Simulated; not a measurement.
# CH₆Si: geometry at several levels

Aim: geometry at several levels, for CH₆Si, with the cost of each level.

Computed with an electronic-structure code (the levels named in each step, unless a step's input says otherwise).

**The experiment to reproduce.**

Methylsilane is a symmetric rotor whose threefold axis runs along the C–Si bond. A compilation of rotational spectroscopy gives the rotational constant B, perpendicular to that axis, as 10968.96 MHz [5]. The compiled C–Si bond length is 1.867 Å [4], and the compiled electric dipole moment of the gas-phase molecule is 0.735 D [1].

The gas-phase heat of formation from the elements is listed as −8.0 kcal/mol, a compiled experimental value [3]. For breaking one Si–H bond to give CH₃SiH₂ and H, a reference work lists an enthalpy of 374.9 kJ/mol at 298 K [6]; this is an older value, and later work puts it higher. Zero-point energy, only partly offset by thermal terms, places this enthalpy roughly 20 kJ/mol below the static bond energy.

Fragmentation on ionization was studied in the gas phase by electron impact with the retarding potential difference method. The compiled appearance energies are 11.45 ± 0.05 eV for CH₄Si⁺, formed with loss of H₂, 11.80 ± 0.05 eV for CH₅Si⁺, formed with loss of H, and 14.05 ± 0.05 eV for CH₃Si⁺, formed with loss of H₂ and H [2]. Among these three channels, loss of H₂ thus opens first, 0.35 eV below loss of a hydrogen atom. These energies are onsets of ion formation, not adiabatic reaction energies.

Sources

[1] a printed reference work, on gas-phase electric dipole moments of small molecules
[2] a printed reference work, on ionization and appearance potentials of silicon compounds
[3] a printed reference work, on calculated and experimental heats of formation of molecules
[4] a printed reference work, on pi bonding and geometry of small molecules
[5] a printed reference work, on rotational energy levels of symmetric rotor molecules
[6] a printed reference work, on bond dissociation energies of polyatomic molecules

Compared below:

NIST CCCBDB Release 22 (SRD 101), experimental dipoles reports, for the gas of CH6Si: dipole moment 0.735 D.

The runs below are set against these values where they give the same quantity.

### Step 1. The system as given

Bond lengths: C1–Si2 1.896 Å, C1–H3 1.087 Å, C1–H4 1.086 Å, C1–H5 1.087 Å, Si2–H6 1.465 Å, Si2–H7 1.465 Å, Si2–H8 1.465 Å. Angles: C1–Si2–H6 109.5°, C1–Si2–H7 109.5°, C1–Si2–H8 109.5°, H6–Si2–H7 109.4°, H6–Si2–H8 109.4°, H7–Si2–H8 109.4°, Si2–C1–H3 111.3°, Si2–C1–H4 111.4°, Si2–C1–H5 111.3°, H3–C1–H4 107.6°, H3–C1–H5 107.6°, H4–C1–H5 107.6°.

Structure file:

```xyz
8

C    -1.2749   -0.1531    0.0192
Si    0.6070    0.0728   -0.0091
H    -1.7427    0.5221    0.7315
H    -1.5478   -1.1659    0.2998
H    -1.7107    0.0457   -0.9571
H     0.9297    1.4457   -0.4047
H     1.1981   -0.8622   -0.9692
H     1.1517   -0.1902    1.3250
```

### Step 2. A rough first relaxation, PBE-D4/def2-SVP

This run stands in another session on the same molecule. It ended at:

```xyz
8

C    -1.2892   -0.1543    0.0192
Si    0.5879    0.0706   -0.0088
H    -1.7590    0.5408    0.7439
H    -1.5582   -1.1893    0.3115
H    -1.7253    0.0450   -0.9805
H     0.9514    1.4763   -0.4093
H     1.2247   -0.8768   -0.9916
H     1.1781   -0.1974    1.3509
```

### Step 3. Relaxation, r2SCAN-D4/def2-TZVPP

Input file input.yaml:

```yaml
crystal:
  periodic: [false, false, false]
  atoms:
    - { symbol: C, position_ang: [-1.28922491, -0.15426743, 0.01915431] }
    - { symbol: Si, position_ang: [0.587927, 0.07055052, -0.0087578] }
    - { symbol: H, position_ang: [-1.75899962, 0.54081278, 0.74394795] }
    - { symbol: H, position_ang: [-1.55824278, -1.18931672, 0.31148189] }
    - { symbol: H, position_ang: [-1.7252606, 0.04500996, -0.98050163] }
    - { symbol: H, position_ang: [0.9514476, 1.47633511, -0.40930114] }
    - { symbol: H, position_ang: [1.22465676, -0.87681756, -0.99155056] }
    - { symbol: H, position_ang: [1.17811654, -0.19735668, 1.35091697] }
basis:
  gaussian: { orbitals: def2-TZVPP }
hamiltonian:
  xc: r2scan
  dispersion: d4
relax:
  f_tol: 0.002
  max_steps: 150
```

The run is started by

```sh
$ dft run input.yaml --threads 4 --pin off --max-ram 10240MiB --backend cpu --events-out ev --progress --plain --runs-dir out
```

Standard output (excerpt; [...] marks lines left out):

```text
Warning: RAYON_NUM_THREADS=4 ignored (pool sized by the plan → 4); use --threads N
[...]
Functional definition: r2SCAN
[...]
822 factors; their error is unknown
[...]
mean field -9011.65819783 eV, -331.1723304489 hartree, gradient 2.0e-5 eV, S^2 0.000000; 0 other end points of the search recorded, 0 dependent functions left out
[...]
reference -9011.65820971 eV, -331.1723308853 hartree; 13, 13 occupied and 144, 144 virtual orbitals, 822 factors
relax step   1: F+E_penalty+E_count = -9011.68213353 eV  Δ(F+E_penalty+E_count) = +0.000e0 eV  max|allowed force component| = 5.145e-1 eV/Å  Δτ_max = 0.0000 Å  (25 SCF iters, accepted)
[...]
relax step   4: F+E_penalty+E_count = -9011.71098034 eV  Δ(F+E_penalty+E_count) = -8.881e-6 eV  max|allowed force component| = 5.111e-3 eV/Å  Δτ_max = 0.0004 Å  (30 SCF iters, accepted)
[...]
relax step   5: F+E_penalty+E_count = -9011.71098072 eV  Δ(F+E_penalty+E_count) = -3.851e-7 eV  max|allowed force component| = 1.713e-3 eV/Å  Δτ_max = 0.0006 Å  (30 SCF iters, accepted)
822 factors; their error is unknown
[...]
mean field -9011.68703720 eV, -331.1733902761 hartree, gradient 1.4e-5 eV, S^2 0.000000; 1 other end points of the search recorded, 0 dependent functions left out
[...]
reference -9011.68704900 eV, -331.1733907100 hartree; 13, 13 occupied and 144, 144 virtual orbitals, 822 factors
Total energy: -9011.71099253 eV, -331.1742706184 hartree
Atom 0 at    -1.277762    -0.152889     0.018982 Å, force    -0.001713    -0.000211     0.000031 eV/Å
Atom 1 at     0.579317     0.069529    -0.008633 Å, force    -0.001301    -0.000143     0.000011 eV/Å
Atom 2 at    -1.742468     0.531502     0.731103 Å, force     0.000862     0.000608     0.000412 eV/Å
Atom 3 at    -1.544831    -1.171066     0.307861 Å, force     0.000987    -0.000509     0.000208 eV/Å
Atom 4 at    -1.709011     0.041587    -0.964716 Å, force     0.000895     0.000227    -0.000660 eV/Å
Atom 5 at     0.937297     1.457075    -0.403005 Å, force     0.000078     0.000152    -0.000011 eV/Å
Atom 6 at     1.206809    -0.864893    -0.979234 Å, force     0.000097    -0.000071    -0.000119 eV/Å
Atom 7 at     1.161070    -0.195895     1.333033 Å, force     0.000096    -0.000052     0.000128 eV/Å
Dipole moment:    -0.177714    -0.021286     0.002643 e Å
```

Wall time 5.2 s (4 threads of Intel Xeon Platinum 8488C (Sapphire Rapids), shared host); peak memory 0.28 GiB.

Relaxation path:

```
step  energy from step 1 (eV)  largest force component (eV/Å)
   1                   0.0000                          0.5145
   2                  -0.0265                          0.1467
   3                  -0.0288                          0.0232
   4                  -0.0288                          0.0051
   5                  -0.0288                          0.0017
```

Step 1 is the start.

Before: Bond lengths: C1–Si2 1.891 Å, C1–H3 1.109 Å, C1–H4 1.109 Å, C1–H5 1.109 Å, Si2–H6 1.506 Å, Si2–H7 1.506 Å, Si2–H8 1.506 Å. Angles: C1–Si2–H6 110.8°, C1–Si2–H7 110.8°, C1–Si2–H8 110.8°, H6–Si2–H7 108.1°, H6–Si2–H8 108.1°, H7–Si2–H8 108.1°, Si2–C1–H3 110.8°, Si2–C1–H4 110.8°, Si2–C1–H5 110.8°, H3–C1–H4 108.1°, H3–C1–H5 108.1°, H4–C1–H5 108.1°.

After: Bond lengths: C1–Si2 1.871 Å, C1–H3 1.092 Å, C1–H4 1.092 Å, C1–H5 1.092 Å, Si2–H6 1.486 Å, Si2–H7 1.486 Å, Si2–H8 1.486 Å. Angles: C1–Si2–H6 110.7°, C1–Si2–H7 110.7°, C1–Si2–H8 110.7°, H6–Si2–H7 108.2°, H6–Si2–H8 108.2°, H7–Si2–H8 108.2°, Si2–C1–H3 111.0°, Si2–C1–H4 111.0°, Si2–C1–H5 111.0°, H3–C1–H4 107.9°, H3–C1–H5 107.9°, H4–C1–H5 107.9°.

### Step 4. Relaxation, B3LYP-D4/def2-TZVPP

input.yaml, as its differences from that of step 3:

```diff
@@ -14,3 +14,3 @@
 hamiltonian:
-  xc: r2scan
+  xc: { name: B3LYP }
   dispersion: d4
```

The run is started by

```sh
$ dft run input.yaml --threads 4 --pin off --max-ram 10240MiB --backend cpu --events-out ev --progress --plain --runs-dir out
```

Standard output (excerpt; [...] marks lines left out):

```text
Warning: RAYON_NUM_THREADS=4 ignored (pool sized by the plan → 4); use --threads N
[...]
Functional definition: B3LYP
[...]
825 factors; their error is unknown
[...]
mean field -9014.06930717 eV, -331.2609370828 hartree, gradient 8.2e-6 eV, S^2 0.000000; 0 other end points of the search recorded, 0 dependent functions left out
[...]
reference -9014.06955393 eV, -331.2609461510 hartree; 13, 13 occupied and 144, 144 virtual orbitals, 825 factors
relax step   1: F+E_penalty+E_count = -9014.23309321 eV  Δ(F+E_penalty+E_count) = +0.000e0 eV  max|allowed force component| = 5.342e-1 eV/Å  Δτ_max = 0.0000 Å  (24 SCF iters, accepted)
[...]
relax step   4: F+E_penalty+E_count = -9014.26501231 eV  Δ(F+E_penalty+E_count) = -6.362e-6 eV  max|allowed force component| = 3.441e-3 eV/Å  Δτ_max = 0.0006 Å  (29 SCF iters, accepted)
[...]
reference -9014.10092573 eV, -331.2620990436 hartree; 13, 13 occupied and 144, 144 virtual orbitals, 825 factors
Total energy: -9014.26525749 eV, -331.2681381242 hartree
Atom 0 at    -1.279831    -0.153136     0.019013 Å, force     0.000556     0.000071    -0.000010 eV/Å
Atom 1 at     0.582885     0.069958    -0.008687 Å, force    -0.000026    -0.000003     0.000000 eV/Å
Atom 2 at    -1.743614     0.530811     0.731068 Å, force    -0.000141    -0.000082    -0.000182 eV/Å
Atom 3 at    -1.546083    -1.170892     0.307428 Å, force    -0.000167     0.000171     0.000040 eV/Å
Atom 4 at    -1.710241     0.041671    -0.964196 Å, force    -0.000128    -0.000145     0.000150 eV/Å
Atom 5 at     0.938295     1.454782    -0.402582 Å, force    -0.000025    -0.000040     0.000079 eV/Å
Atom 6 at     1.207360    -0.863243    -0.977384 Å, force    -0.000042     0.000081    -0.000007 eV/Å
Atom 7 at     1.161649    -0.195000     1.330730 Å, force    -0.000027    -0.000053    -0.000070 eV/Å
Dipole moment:    -0.161375    -0.019330     0.002401 e Å
```

Wall time 4.7 s (4 threads of Intel Xeon Platinum 8488C (Sapphire Rapids), shared host); peak memory 0.29 GiB.

The steps of the relaxation:

| step | energy from step 1 (eV) | largest force component (eV/Å) |
| --- | --- | --- |
| 1 | 0.0000 | 0.5342 |
| 2 | -0.0296 | 0.1526 |
| 3 | -0.0319 | 0.0147 |
| 4 | -0.0319 | 0.0034 |
| 5 | -0.0319 | 0.0006 |

Step 1 is the start.

Before: Bond lengths: C1–Si2 1.891 Å, C1–H3 1.109 Å, C1–H4 1.109 Å, C1–H5 1.109 Å, Si2–H6 1.506 Å, Si2–H7 1.506 Å, Si2–H8 1.506 Å. Angles: C1–Si2–H6 110.8°, C1–Si2–H7 110.8°, C1–Si2–H8 110.8°, H6–Si2–H7 108.1°, H6–Si2–H8 108.1°, H7–Si2–H8 108.1°, Si2–C1–H3 110.8°, Si2–C1–H4 110.8°, Si2–C1–H5 110.8°, H3–C1–H4 108.1°, H3–C1–H5 108.1°, H4–C1–H5 108.1°.

After: Bond lengths: C1–Si2 1.876 Å, C1–H3 1.091 Å, C1–H4 1.091 Å, C1–H5 1.091 Å, Si2–H6 1.483 Å, Si2–H7 1.483 Å, Si2–H8 1.483 Å. Angles: C1–Si2–H6 110.7°, C1–Si2–H7 110.7°, C1–Si2–H8 110.7°, H6–Si2–H7 108.3°, H6–Si2–H8 108.3°, H7–Si2–H8 108.3°, Si2–C1–H3 110.9°, Si2–C1–H4 110.9°, Si2–C1–H5 110.9°, H3–C1–H4 108.0°, H3–C1–H5 108.0°, H4–C1–H5 108.0°.

### Step 5. The levels compared

```csv
level,C1–Si2 (Å),rotational constants (MHz),dipole (D),CPU time
r2SCAN-D4/def2-TZVPP,1.8706,"56260, 10960, 10960",0.86,18 s
B3LYP-D4/def2-TZVPP,1.8762,"56405, 10915, 10915",0.78,16 s
```

Constants are for the commonest isotopes at the equilibrium geometry; times are CPU times of the relaxations.

### Step 6. Results

| quantity | value |
| --- | --- |
| C1–Si2 at B3LYP-D4/def2-TZVPP | 1.876 Å |

What this shows: The C–Si distance spreads over 0.006 Å, from r2SCAN-D4/def2-TZVPP (shortest) to B3LYP-D4/def2-TZVPP. Measured dipole moment of CH6Si: 0.735 D (NIST CCCBDB Release 22 (SRD 101), experimental dipoles). This calculation gives 0.78 D (+6.2 %). That is B3LYP-D4/def2-TZVPP.
